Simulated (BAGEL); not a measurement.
**CN (SMILES [C]#N): ROHF/6-31G(d) (density fitting with qzvpp-jkfit, spherical functions)**

Aim: the vertical doublet–quartet gap of CN at ROHF/6-31G* (density fitting with qzvpp-jkfit, spherical functions), from 2 runs. 

The results are computed with BAGEL 1.2.2.

4 further runs of the same task are left out: 2 that didn't finish, 2 set aside as unsound or not needed.

**Experimental background.**

**Q: What is the bond length?**
A: Reference works give 1.1718 Å for the gas-phase molecule in its ²Σ ground state [1, 2]. This is the equilibrium separation, derived from molecular spectroscopy [1].

**Q: Where does the C–N stretch lie?**
A: The compiled harmonic wavenumber of gaseous ¹²C¹⁴N is 2068.705 cm⁻¹ [1], the value to set beside a harmonic calculation. Anharmonicity lowers the observed fundamental by roughly 26 cm⁻¹. A gas-phase fundamental of 2046.16 cm⁻¹, quoted from earlier work [4], lies only 22.5 cm⁻¹ below the harmonic value and so appears about 4 cm⁻¹ too high. In solid argon, infrared spectra place the band at 2044.4 cm⁻¹ [3, 4], and that of ¹³CN at 2002.2 cm⁻¹ [4]. These are fundamentals of the trapped radical, which the matrix may shift slightly from the gas.

**Q: What is known of electronic excitation, ionisation and electron attachment?**
A: Laser-induced fluorescence in acetonitrile or methane/nitrogen plasmas excites the B ²Σ⁺ ← X ²Σ⁺ transition at 387 nm [7]; this is a pump wavelength, not a measured absorption maximum. The compiled first ionisation energy is 14 eV [11], a rounded value. For the electron affinity, reference works give 3.82 eV [5] and 3.862 eV [6]; the second agrees with the accepted value, while the first is older and slightly low.

**Q: How strong is the bond, and what is the enthalpy of formation?**
A: The compiled dissociation energy D₀ is 755.6 kJ/mol [10], roughly 10 kJ/mol above the value now accepted. Compiled enthalpies of formation of the gas are 423 ± 4 kJ/mol [8] and, at 0 K, 456 ± 12 kJ/mol [9]. Both are old values, lying on either side of the roughly 440 kJ/mol now accepted, and the difference between them is far too large to come from temperature. None of these three energies is suited to a fine test.

Sources

[1] a printed reference work, on spectroscopic constants of diatomic molecules
[2] a printed reference work, on bond properties of heteronuclear diatomic molecules
[3] "Cyanides, Isocyanides, and Hydrides of Zn, Cd and Hg from Metal Atom and HCN Reactions: Matrix Infrared Spectra and Electronic Structure Calculations" (2021, doi:10.1002/cphc.202100011)
[4] "(Noble Gas) n ‐NC+ Molecular Ions in Noble Gas Matrices: Matrix Infrared Spectra and Electronic Structure Calculations" (2021, doi:10.1002/chem.202103142)
[5] a printed reference work, on molecular dipole moments, polarizabilities and electron affinities
[6] a printed reference work, on electron affinities and ionization of atoms and molecules
[7] a printed reference work, on laser-induced fluorescence detection of plasma species
[8] a printed reference work, on thermochemical and electrochemical data tables
[9] a printed reference work, on standard thermodynamic properties of substances
[10] a printed reference work, on spatial-energy parameters and molecular dissociation energies
[11] a printed reference work, on molecular orbital description of homonuclear diatomic molecules

This is context; the session makes no direct comparison.

## 1. The molecule

CN: 2 atoms, total charge 0, spin state doublet. SMILES: `[C]#N`. The coordinates come from a PBE0-D4/def2-TZVP relaxation.

Bond lengths: C1–N2 1.160 Å.

## 2. The energy at ROHF/6-31G(d) (density fitting with qzvpp-jkfit, spherical functions)

hf.json

```json
{ "bagel" : [

{
  "title" : "molecule",
  "basis" : "6-31gs.json",
  "df_basis" : "qzvpp-jkfit",
  "angstrom" : "true",
  "geometry" : [
    { "atom" : "C", "xyz" : [    0.495600,   -0.160400,    0.255200 ] },
    { "atom" : "N", "xyz" : [   -0.495600,    0.160400,   -0.255200 ] }
  ]
},
{
  "title" : "rohf",
  "charge" : 0,
  "nopen" : 1
},
{
  "title" : "print",
  "file" : "orbitals.molden",
  "orbitals" : "true"
}

]}
```

The basis set 6-31G* is read from a file made from the Basis Set Exchange's data (not shown).

Command:

```
$ BAGEL_NUM_THREADS=1 BAGEL hf.json > hf.out
```

Output:

```text
* using 1 threads per process

  ===============================================================
  ===============================================================

  *** Geometry ***

  { "atom" : "C", "xyz" : [      0.936548,     -0.303112,      0.482258 ] },
  { "atom" : "N", "xyz" : [     -0.936548,      0.303112,     -0.482258 ] },

  Number of auxiliary basis functions:      152

  Since a DF basis is specified, we compute 2- and 3-index integrals:
    o Being stored without compression. Storage requirement is 0.001 GB

  Number of basis functions:       28
  Number of electrons      :       13

    * METHOD: MOLECULE                             0.02

  *** Open-shell HF ***

  === Nuclear Repulsion ===
    19.1577415723

      * DIIS with orbital gradients will be used.

  === ROHF iteration (6-31gs.json) ===
      0        -92.06241386          0.08668271           0.00
      1        -92.03760854          0.10210804           0.00
      2        -92.01284312          0.11306325           0.00
      3        -92.17728905          0.00619868           0.00
      4        -92.17953520          0.00631020           0.00
      5        -92.18371050          0.00479639           0.00
      6        -92.18682065          0.00562381           0.00
      7        -92.18753623          0.00410345           0.00
      8        -92.18795992          0.00073474           0.00
      9        -92.18820228          0.00040534           0.00
     10        -92.18829260          0.00017876           0.00
     11        -92.18825423          0.00002009           0.00
     12        -92.18826250          0.00000928           0.00
     13        -92.18826274          0.00000077           0.00
     14        -92.18826345          0.00000039           0.00
     15        -92.18826349          0.00000005           0.00
     16        -92.18826346          0.00000002           0.00
     17        -92.18826345          0.00000000           0.00
    * SCF iteration converged.

    * S^2 (ROHF) is 0.7500

    * Permanent dipole moment:
           (   -0.757684,     0.245223,    -0.390155) a.u.

    * METHOD: ROHF                                 0.07

    * METHOD: PRINT                                0.00

  ===============================================================
```

It took 0.22 s on 1 thread of Arm Neoverse V1, shared host.

## 3. The quartet at the same level

job.json

```json
{ "bagel" : [

{
  "title" : "molecule",
  "basis" : "6-31gs.json",
  "df_basis" : "qzvpp-jkfit",
  "angstrom" : true,
  "geometry" : [
    { "atom" : "C", "xyz" : [       0.495600,      -0.160400,       0.255200 ] },
    { "atom" : "N", "xyz" : [      -0.495600,       0.160400,      -0.255200 ] }
  ]
},

{
  "title" : "rohf",
  "nopen" : 3
},

{
  "title" : "print",
  "file" : "orbitals.molden",
  "orbitals" : true
}

]}
```

The basis set 6-31G* is read from a file made from the Basis Set Exchange's data (not shown).

Command:

```
$ BAGEL_NUM_THREADS=1 BAGEL job.json > job.out
```

Output:

```text
* using 1 threads per process

  ===============================================================
  ===============================================================

  *** Geometry ***

  { "atom" : "C", "xyz" : [      0.936548,     -0.303112,      0.482258 ] },
  { "atom" : "N", "xyz" : [     -0.936548,      0.303112,     -0.482258 ] },

  Number of auxiliary basis functions:      152

  Since a DF basis is specified, we compute 2- and 3-index integrals:
    o Being stored without compression. Storage requirement is 0.001 GB

  Number of basis functions:       28
  Number of electrons      :       13

    * METHOD: MOLECULE                             0.02

  *** Open-shell HF ***

  === Nuclear Repulsion ===
    19.1577415723

      * DIIS with orbital gradients will be used.

  === ROHF iteration (6-31gs.json) ===
      0        -91.91983901          0.03490194           0.00
      1        -91.94897202          0.02130436           0.00
      2        -91.96160922          0.01583855           0.00
      3        -91.96953422          0.00756096           0.00
      4        -91.98160310          0.00510305           0.00
      5        -91.98681501          0.00443504           0.00
      6        -91.98921780          0.00452519           0.00
      7        -91.98804608          0.00440733           0.00
      8        -91.97996719          0.00386750           0.00
      9        -91.97805883          0.00267075           0.00
     10        -91.97655080          0.00098619           0.00
     11        -91.97639981          0.00037027           0.00
     12        -91.97641774          0.00017210           0.00
     13        -91.97642674          0.00011080           0.00
     14        -91.97643164          0.00007140           0.00
     15        -91.97643078          0.00005300           0.00
     16        -91.97643234          0.00003836           0.00
     17        -91.97643291          0.00001545           0.00
     18        -91.97643131          0.00000719           0.00
     19        -91.97643116          0.00000363           0.00
     20        -91.97643072          0.00000250           0.00
     21        -91.97643083          0.00000083           0.00
     22        -91.97643060          0.00000046           0.00
     23        -91.97643065          0.00000015           0.00
     24        -91.97643061          0.00000008           0.00
     25        -91.97643060          0.00000003           0.00
     26        -91.97643060          0.00000001           0.00
    * SCF iteration converged.

    * S^2 (ROHF) is 3.7500

    * Permanent dipole moment:
           (   -0.681539,     0.220579,    -0.350946) a.u.

    * METHOD: ROHF                                 0.09

    * METHOD: PRINT                                0.00

  ===============================================================
```

Run time: 0.24 s. Hardware: 1 thread of Arm Neoverse V1, shared host.

## 4. Summary of results

At ROHF/6-31G* (density fitting with qzvpp-jkfit, spherical functions):

```
                                        quantity         value
                           doublet: total energy  -92.18826 Eh
                          doublet: dipole moment        2.25 D
                                   doublet: ⟨S²⟩         0.750
                           quartet: total energy  -91.97643 Eh
                          quartet: dipole moment        2.03 D
                                   quartet: ⟨S²⟩         3.750
vertical energy of the quartet above the doublet      5.764 eV
```

In words: At this shape the quartet lies 5.76 eV (133 kcal/mol) above the doublet.
